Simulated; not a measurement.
# TiO2: stress in a strained cell

TiO2 is deformed so: equal xx and yy strain of +2 %. What stress and forces result, by LAPW, PAW and all-electron datasets made for the crystal?

Computed with an electronic-structure code (DFT LDA, scalar-relativistic, unless a step's input says otherwise).

## Step 1: Starting point

It takes space group I4_1/amd (No. 141, tetragonal). The conventional cell has a = 3.785 Å, b = 3.785 Å, c = 9.514 Å, α = 90.00°, β = 90.00°, γ = 90.00°. Ti (site symmetry -4m2) has 6 O at 1.94 to 1.97 Å as nearest neighbours. O (site symmetry 2mm) has 3 Ti at 1.94 to 1.97 Å as nearest neighbours.

Structure file:

```
CELL_PARAMETERS angstrom
-1.89250 1.89250 4.75700
1.89250 -1.89250 4.75700
1.89250 1.89250 -4.75700
ATOMIC_POSITIONS crystal
Ti 0.00000 0.00000 0.00000
Ti 0.75000 0.25000 0.50000
O 0.20660 0.20660 0.00000
O 0.95660 0.45660 0.50000
O 0.54340 0.04340 0.50000
O 0.79340 0.79340 0.00000
```

Atoms are numbered in the order of the input: Ti1, Ti2, O3, O4, O5, O6.

## Step 2: After the deformation

Space group I4_1/amd before, I4_1/amd after.

## Step 3: All-electron LAPW

File input.yaml:

```yaml
crystal:
  lattice:
    - [-1.93035, 1.93035, 4.757]
    - [1.93035, -1.93035, 4.757]
    - [1.93035, 1.93035, -4.757]
  atoms:
    - { symbol: Ti, position: [0.0, 0.0, 0.0] }
    - { symbol: Ti, position: [0.75, 0.25, 0.5] }
    - { symbol: O, position: [0.2066, 0.2066, 0.0] }
    - { symbol: O, position: [0.9566, 0.4566, 0.5] }
    - { symbol: O, position: [0.5434, 0.0434, 0.5] }
    - { symbol: O, position: [0.7934, 0.7934, 0.0] }
kpoints:
  mp_grid: { grid: [13, 13, 13] }
  band_path:
    path:
      - [0.0, 0.0, 0.0]
      - [0.0, 0.0, 0.5]
      - [0.25, 0.25, 0.25]
      - [0.0, 0.5, 0.0]
      - [0.0, 0.0, 0.0]
      - [0.5, 0.5, -0.5]
      - [0.2911666783, 0.7088333217, -0.2911666783]
      - [-0.2911666783, 0.2911666783, 0.2911666783]
      - [0.0, 0.0, 0.0]
    npoints: 5
scf:
  occupations: { method: fermi_dirac, width: 0.08 }
hamiltonian:
  xc: lda
  pseudopotentials: { kind: all_electron, lapw: { basis_error: 0.001 } }
output:
  forces: true
  stress: true
  eigenvalues: true
```

Command:

```
> dft run input.yaml --threads 2 --pin off --max-ram 8192MiB --backend cpu --events-out ev --progress --plain --runs-dir out
```

## Step 4: PAW with frozen cores

File input.yaml:

```yaml
crystal:
  lattice:
    - [-1.93035, 1.93035, 4.757]
    - [1.93035, -1.93035, 4.757]
    - [1.93035, 1.93035, -4.757]
  atoms:
    - { symbol: Ti, position: [0.0, 0.0, 0.0] }
    - { symbol: Ti, position: [0.75, 0.25, 0.5] }
    - { symbol: O, position: [0.2066, 0.2066, 0.0] }
    - { symbol: O, position: [0.9566, 0.4566, 0.5] }
    - { symbol: O, position: [0.5434, 0.0434, 0.5] }
    - { symbol: O, position: [0.7934, 0.7934, 0.0] }
kpoints:
  mp_grid: { grid: [13, 13, 13] }
scf:
  occupations: { method: fermi_dirac, width: 0.08 }
hamiltonian:
  xc: lda
  pseudopotentials: { kind: paw }
output:
  forces: true
  stress: true
  eigenvalues: true
  efg: { contact_densities: true }
```

## Step 5: Datasets made for this crystal

Changes to input.yaml since step 4:

```diff
@@ -18,3 +18,3 @@
   xc: lda
-  pseudopotentials: { kind: paw }
+  pseudopotentials: { kind: all_electron, datasets: crystal }
 output:
```

(Steps that only read results are left out.)

What does the calculation give? Wanted: pressure; largest shear or deviatoric stress.

**Answer**, as computed:

| quantity | value |
| --- | --- |
| pressure | LAPW -12.99, PAW -13.18, crystal datasets -12.99 GPa |
| largest shear or deviatoric stress (LAPW) | 4.31 GPa |

What this shows: The largest part of the stress beyond the pressure is 4.31 GPa in size, in the zz component; the atoms are carried along and not relaxed. No run of the undeformed cell stands beside it, so the pressure holds what the given cell had before the change. PAW: stress within 0.20 GPa of LAPW, forces within 7 meV/Å. Crystal datasets: stress within 0.01 GPa of LAPW, forces within 1 meV/Å.

**Sources of the measured values.**

**Q: What are the cell and the bond lengths?**

A: Anatase is tetragonal, space group I4₁/amd, with compiled cell edges a = 3.7842 Å and c = 9.5146 Å [6]. A compiled EXAFS result, taken at the Ti K edge, puts the six nearest oxygens at an average of 1.97 Å from titanium [7]; the shell in fact consists of four shorter and two slightly longer bonds. The handbook density of 3.84 g/cm³ [8] is a little over 1% below what this cell implies for stoichiometric TiO₂. The density therefore suits a rough check only.

**Q: Where does direct optical absorption set in?**

A: Ellipsometry at 20 K on an undoped single crystal shows a sharp peak at 3.79 eV for light polarized perpendicular to c, with an Urbach tail below it, and a broader feature at 4.61 eV [5]. For light polarized along c the peak is at 4.13 eV [5]. The 3.79 and 4.13 eV peaks stay in place in a crystal n-doped to 2 × 10¹⁹ cm⁻³ [5]. The source reports strongly bound excitons in anatase [5], so the 3.79 eV peak is not the direct quasiparticle gap, which lies higher by roughly 0.2 eV. The smallest gap is indirect and lies below the peak.

**Q: Where are the Raman lines?**

A: In a commercial powder with crystallites of about 200 nm, excited at 514.5 nm, the Eg modes are at 143.0 (at 298 K), 197.8 and 638.4 cm⁻¹, and the lower B1g mode is at 394.8 cm⁻¹, all at room temperature and within ±0.6 cm⁻¹ [2]. A single position, 516.1 cm⁻¹, is given for both A1g and the upper B1g mode [2], so it cannot test the splitting between them.

**Q: How do the infrared modes respond to strain?**

A: Single-crystal values quoted from earlier work put the two transverse Eu modes at 262.0 and 435 cm⁻¹, and the A2u mode at 367 cm⁻¹ [9]. Epitaxial films on (110) NdGaO₃, stretched in the plane and compressed along c, have lower Eu frequencies at room temperature. In a 20 nm film strained by 1.67% along a and 1.44% along b, the lower mode is at 242.7 or 244.6 cm⁻¹, depending on polarization, and the upper one at 425.8 or 424.9 cm⁻¹ [9]. In films of 80 and 100 nm, with strains of 0.8% or less, the lower mode lies between 252.8 and 257.3 cm⁻¹ [9]. The source regards the shifts in these two films as equal within error, and argues from the small Eu shifts that a dramatic softening of the A2u mode is unlikely [9].

**Q: What is its thermochemistry at room temperature?**

A: Compiled values give an enthalpy of formation from the elements of −224.6 kcal/mol at 298.15 K [1], a standard entropy of 49.9 J/(mol K) at 298 K [3] and a heat capacity Cp of 55.3 J/(mol K) at 298.15 K [4]. The enthalpy is too coarse a test for the energy difference between anatase and rutile, which is only a few kJ/mol.

Sources

[1] a printed reference work, on thermochemical properties of inorganic elements and compounds
[2] "Contactless Temperature Sensing at the Microscale Based on Titanium Dioxide Raman Thermometry" (2021, doi:10.3390/bios11040102)
[3] a printed reference work, on thermochemistry of titanium hydride, halides, oxides, carbide, nitride
[4] a printed reference work, on heat capacities of inorganic compounds
[5] "Strongly bound excitons in anatase TiO2 single crystals and nanoparticles" (2016, arXiv:1601.01244)
[6] a printed reference work, on octahedral connectivity and titanium dioxide polymorph structures
[7] a printed reference work, on structure of silica sonogels and aerogels
[8] a printed reference work, on physical properties and thermochemistry of common oxides
[9] "No clear evidence of ferroelectric order in tensile-strained anatase-TiO2 thin films grown on (110) NdGaO3 substrates" (2016, arXiv:1602.02571)

Run times: 3 timed runs behind this (inputs of 6 atoms) took 8.3 s to 1.9 min of wall time each, on 2 threads of Intel Xeon Platinum 8488C (Sapphire Rapids). The hosts were shared with other jobs. The program was a development build.
